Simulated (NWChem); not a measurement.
# M06-2X/def2-TZVP run of HNO2 (nitrous acid)

Aim: the vertical singlet–triplet gap of HNO2 (nitrous acid) at M06-2X/def2-TZVP, from 2 runs. 

Program for the calculation: NWChem 7.3.0.

5 further runs of the same task are left out: 5 set aside as unsound or not needed.

**What is known from experiment.**

Nitrous acid has planar trans and cis conformers, which need separate calculations. For the ideal gas at 0 K, a reference work gives formation enthalpies from the elements of $-17.37 \pm 0.32$ kcal/mol (trans) and $-16.85 \pm 0.32$ kcal/mol (cis) [1]. Another compilation gives $-78.66$ and $-76.57$ kJ/mol, respectively, for the gas [2]; these fit room temperature rather than 0 K, since the thermal shift makes the formation enthalpy more negative by roughly 6 kJ/mol. Both place trans lower, by $0.52$ kcal/mol [1] and $2.09$ kJ/mol [2]. Zero-point energy makes the 0 K formation enthalpies less negative than static reaction energies, by roughly 5 kcal/mol. The total dipole moment of the gas-phase cis conformer is compiled as $1.423$ D [4].

Infrared spectra were taken at 11 K in solid argon, on material sublimed from electron-irradiated ice and redeposited with the argon; both conformers were identified by comparison with literature band positions [3]. The trans lines include the O–H stretch at $3568.4$ cm$^{-1}$, the N=O stretch at $1688.1$ cm$^{-1}$ and, as the lower member of a close pair, the N–O–H bend at $1263.8$ cm$^{-1}$ [3]. For cis, the N=O stretch lies at $1632.8$ cm$^{-1}$ and the N–O stretch at $850.2$ cm$^{-1}$ [3]. These are anharmonic fundamentals of a molecule held in a matrix. A harmonic calculation should place the O–H stretch higher, by roughly 200 cm$^{-1}$, mostly through anharmonicity, with a smaller contribution from the lowering of this mode by argon.

Sources

[1] a printed reference work, on enthalpies of formation of small gas molecules
[2] a printed reference work, on thermochemical data and chemical exergy of inorganic compounds
[3] "VIZSLA -- Versatile Ice Zigzag Sublimation Setup for Laboratory Astrochemistry" (2021, arXiv:2107.00445)
[4] a printed reference work, on electric dipole moments of small molecules

This is context; the session makes no direct comparison.

## 1. The molecule

HNO2: 4 atoms, total charge 0, spin state singlet. SMILES: `O=NO`. Geometry: relaxed at PBE0-D4/def2-TZVP.

Bond lengths: O1–N2 1.162 Å, N2–O3 1.397 Å, O3–H4 0.967 Å. Angles: O1–N2–O3 111.2°, N2–O3–H4 102.9°.

## 2. Energy and gradient at M06-2X/def2-TZVP

nw.nw

```
start nw
memory total 2200 mb

geometry units angstroms noautosym nocenter noautoz
   O      0.413650     0.047230     1.437260
   N      0.320150    -0.419400     0.377370
   O     -0.362650     0.434660    -0.492650
   H     -0.371140    -0.062490    -1.321980
end

basis spherical bse
   * library def2-TZVP
end

dft
   xc m06-2x
   grid fine
   convergence energy 1e-08
   iterations 100
   mulliken
end

task dft gradient
```

Launch:

```sh
$ nwchem nw.nw > nw.out
```

Output:

```text
[...]
          Wavefunction type:  closed shell.
          No. of atoms     :     4
          No. of electrons :    24
[...]
          Charge           :     0
          Spin multiplicity:     1
[...]
          AO basis - number of functions:    99
[...]
              XC Information
              --------------
                       M06-2X Method XC Functional
                     Hartree-Fock (Exact) Exchange  0.540
                        M06-2X Exchange Functional  1.000
                      M06-2X Correlation Potential  1.000
[...]
 d= 0,ls=0.0,diis     1   -205.6021261632 -2.76D+02  8.45D-03  1.15D+00     2.9
[...]
 d= 0,ls=0.0,diis    12   -205.7093883441 -3.04D-10  7.79D-08  3.73D-10    23.8
         Total DFT energy =     -205.709388344121
      One electron energy =     -421.018164759408
           Coulomb energy =      169.014022070279
    Exchange-Corr. energy =      -24.259117871443
 Nuclear repulsion energy =       70.553872216452
[...]
      Total Density - Mulliken Population Analysis
     ---------------------------------------------
    Atom       Charge   Shell Charges
 -----------   ------   -------------------------------------------------------
    1 O    8     8.18   0.79  1.18  0.61  0.93  0.36  1.85  1.78  0.62  0.01  0.04  0.00
    2 N    7     6.84   0.82  1.15  0.63  0.83  0.37  1.34  1.25  0.28  0.02  0.13  0.01
    3 O    8     8.31   0.79  1.18  0.60  0.92  0.31  1.85  1.88  0.74  0.00  0.03  0.00
    4 H    1     0.67   0.25  0.33  0.04  0.05
[...]
  wavefunction    = closed shell
                         DFT ENERGY GRADIENTS
    atom               coordinates                        gradient
                 x          y          z           x          y          z
   1 O       0.781685   0.089252   2.716028    0.001082   0.001122   0.005369
   2 N       0.604996  -0.792551   0.713126    0.000928  -0.003414  -0.002451
   3 O      -0.685309   0.821388  -0.930974   -0.002496   0.003053  -0.003293
   4 H      -0.701353  -0.118089  -2.498180    0.000486  -0.000761   0.000375
[...]
```

Wall time 34 s (1 thread of AMD EPYC 7R43 (Zen 3), shared host); peak memory 0.12 GiB.

## 3. The triplet: a single-point energy at UM06-2X/def2-TZVP

run.py

```python
from ase import Atoms
from ase.calculators.nwchem import NWChem

system = Atoms(['O', 'N', 'O', 'H'], positions=[
    [0.413650, 0.047230, 1.437260],
    [0.320150, -0.419400, 0.377370],
    [-0.362650, 0.434660, -0.492650],
    [-0.371140, -0.062490, -1.321980],
])

calc = NWChem(
    label='hno2',
    theory='dft',
    memory='2200 mb',
    basis='def2-TZVP',
    basispar='spherical bse',
    dft={'xc': 'm06-2x', 'mult': '3', 'grid': 'fine', 'convergence': 'energy 1e-08', 'iterations': '100', 'mulliken': None},
    task='energy',
)
system.calc = calc

e = system.get_potential_energy()
print(f"E = {e:.6f} eV")
```

Launch:

```sh
$ export ASE_NWCHEM_COMMAND="nwchem PREFIX.nwi > PREFIX.nwo"
$ python run.py
```

Output:

```text
E = -5595.127854 eV
```

The calculator wrote hno2.nwi:

```
title "hno2"

permanent_dir hno2

scratch_dir hno2

start hno2

geometry units angstrom nocenter noautosym noautoz
  O  4.1365000000000002e-01 4.7230000000000001e-02 1.4372600000000000e+00
  N  3.2014999999999999e-01 -4.1940000000000000e-01 3.7736999999999998e-01
  O  -3.6264999999999997e-01 4.3465999999999999e-01 -4.9264999999999998e-01
  H  -3.7114000000000003e-01 -6.2489999999999997e-02 -1.3219799999999999e+00
end

memory 2200 mb

basis spherical bse noprint
   * library def2-TZVP
end

dft
  xc m06-2x
  mult 3
  grid fine
  convergence energy 1e-08
  iterations 100
  mulliken
end

task dft energy
```

hno2.nwo:

```text
Northwest Computational Chemistry Package (NWChem) 7.3.0
             --------------------------------------------------------

           Job information
           ---------------

    nwchem branch   = 7.3.0
    use scalapack   = T
    input           = hno2.nwi
    prefix          = hno2.
    data base       = hno2/hno2.db
    status          = startup
    nproc           =        1

           Memory information
           ------------------

    heap     =     72089600 doubles =      550.0 Mbytes
    stack    =     72089597 doubles =      550.0 Mbytes
    global   =    144179200 doubles =     1100.0 Mbytes (distinct from heap & stack)
    total    =    288358397 doubles =     2200.0 Mbytes
    verify   = yes
    hardfail = no

           Directory information
           ---------------------

  0 permanent = hno2
  0 scratch   = hno2

                                NWChem Input Module
                                -------------------

                                       hno2
                                       ----

 Scaling coordinates for geometry "geometry" by  1.889725989
 (inverse scale =  0.529177249)

                             Geometry "geometry" -> ""
                             -------------------------

 Output coordinates in angstroms (scale by  1.889725989 to convert to a.u.)

  No.       Tag          Charge          X              Y              Z
 ---- ---------------- ---------- -------------- -------------- --------------
    1 O                    8.0000     0.41365000     0.04723000     1.43726000
    2 N                    7.0000     0.32015000    -0.41940000     0.37737000
    3 O                    8.0000    -0.36265000     0.43466000    -0.49265000
    4 H                    1.0000    -0.37114000    -0.06249000    -1.32198000

      Atomic Mass
      -----------

      O                 15.994910
      N                 14.003070
      H                  1.007825

[... 2 lines left out ...]
            Nuclear Dipole moment (a.u.)
[... 54 lines left out ...]
  convergence criterion.
[... 16 lines left out ...]
          Convergence on density requested:  1.00D-05
[... 21 lines left out ...]
          Spatial weights used:  Erf1
[... 3 lines left out ...]
          Convergence aids based upon iterative change in
[... 80 lines left out ...]
         Total DFT energy =     -205.617157802789
[... 1 line left out ...]
           Coulomb energy =      169.226073848963
[... 1 line left out ...]
 Nuclear repulsion energy =       70.553872216452
[... 704 lines left out ...]
                     DFT Final Beta Molecular Orbital Analysis
[... 761 lines left out ...]
   alpha     41     42     43     44     45     46     47     48     49     50
    beta     40     42     43     44     45     46     48     47     49     50
 overlap   0.990  0.972  0.973  0.973  0.956  0.999  0.981  1.000  0.999  0.997

   alpha     51     52     53     54     55     56     57     58     59     60
    beta     51     52     53     54     55     56     57     58     59     60
 overlap   0.998  0.995  0.989  0.995  0.989  0.995  0.995  1.000  0.999  1.000

   alpha     61     62     63     64     65     66     67     68     69     70
    beta     61     62     63     64     65     66     67     68     69     70
 overlap   0.999  0.999  0.998  0.997  0.998  0.955  0.998  0.954  0.999  0.997

   alpha     71     72     73     74     75     76     77     78     79     80
    beta     71     72     73     74     75     76     77     78     79     80
 overlap   0.999  0.967  0.949  0.967  0.949  1.000  0.999  1.000  1.000  1.000

   alpha     81     82     83     84     85     86     87     88     89     90
    beta     81     82     83     84     85     86     87     88     89     90
 overlap   0.999  0.998  0.985  0.994  0.988  0.995  0.997  0.999  0.985  0.986

   alpha     91     92     93     94     95     96     97     98     99
    beta     91     92     93     94     95     96     97     98     99
 overlap   1.000  0.998  0.994  0.993  0.996  1.000  1.000  1.000  1.000

     --------------------------
     Expectation value of S2:
     --------------------------
      <S2> =      2.0111 (Exact =     2.0000)

 center of mass
 --------------
 x =   0.19800727 y =   0.07124242 z =   0.76637138

 moments of inertia (a.u.)
 ------------------
         137.150791066994          15.181578937426         -44.838327804964
          15.181578937426         138.724379429973          18.537042707819
         -44.838327804964          18.537042707819          40.553971104027

     Multipole analysis of the density
     ---------------------------------

     L   x y z        total         alpha         beta         nuclear
     -   - - -        -----         -----         ----         -------
     0   0 0 0     -0.000000    -13.000000    -11.000000     24.000000

     1   1 0 0     -0.119611     -2.742433     -1.681804      4.304626
[... 8 lines of this table left out ...]
     2   0 0 2    -11.018580    -47.255281    -39.512182     75.748883

 Task  times  cpu:       33.9s     wall:       33.9s
 Total times  cpu:       34.0s     wall:       34.0s
```

It took 36 s on 1 thread of AMD EPYC 7R43 (Zen 3), shared host; peak memory 0.11 GiB.

## 4. Summary of results

At M06-2X/def2-TZVP:

```
                                        quantity          value
                           singlet: total energy  -205.70939 Eh
                          singlet: dipole moment         2.22 D
                            singlet: HOMO energy       -9.80 eV
                            singlet: LUMO energy       -0.79 eV
                          singlet: HOMO–LUMO gap        9.01 eV
               singlet: largest force on an atom     0.287 eV/Å
                           triplet: total energy  -205.61716 Eh
                          triplet: dipole moment         2.35 D
     triplet: HOMO energy (highest over α and β)       -7.27 eV
      triplet: LUMO energy (lowest over α and β)       -3.31 eV
                                   triplet: ⟨S²⟩          2.011
vertical energy of the triplet above the singlet       2.510 eV
```

At this shape the triplet lies 2.51 eV (242 kJ/mol) above the singlet. The largest force (singlet) is 0.29 eV/Å: the shape isn't a stationary point for this species at this level. Mulliken charges (singlet) run from -0.31 on O3 to +0.33 on H4; they depend strongly on the basis. Mulliken charges (triplet) run from -0.30 on O3 to +0.34 on H4.
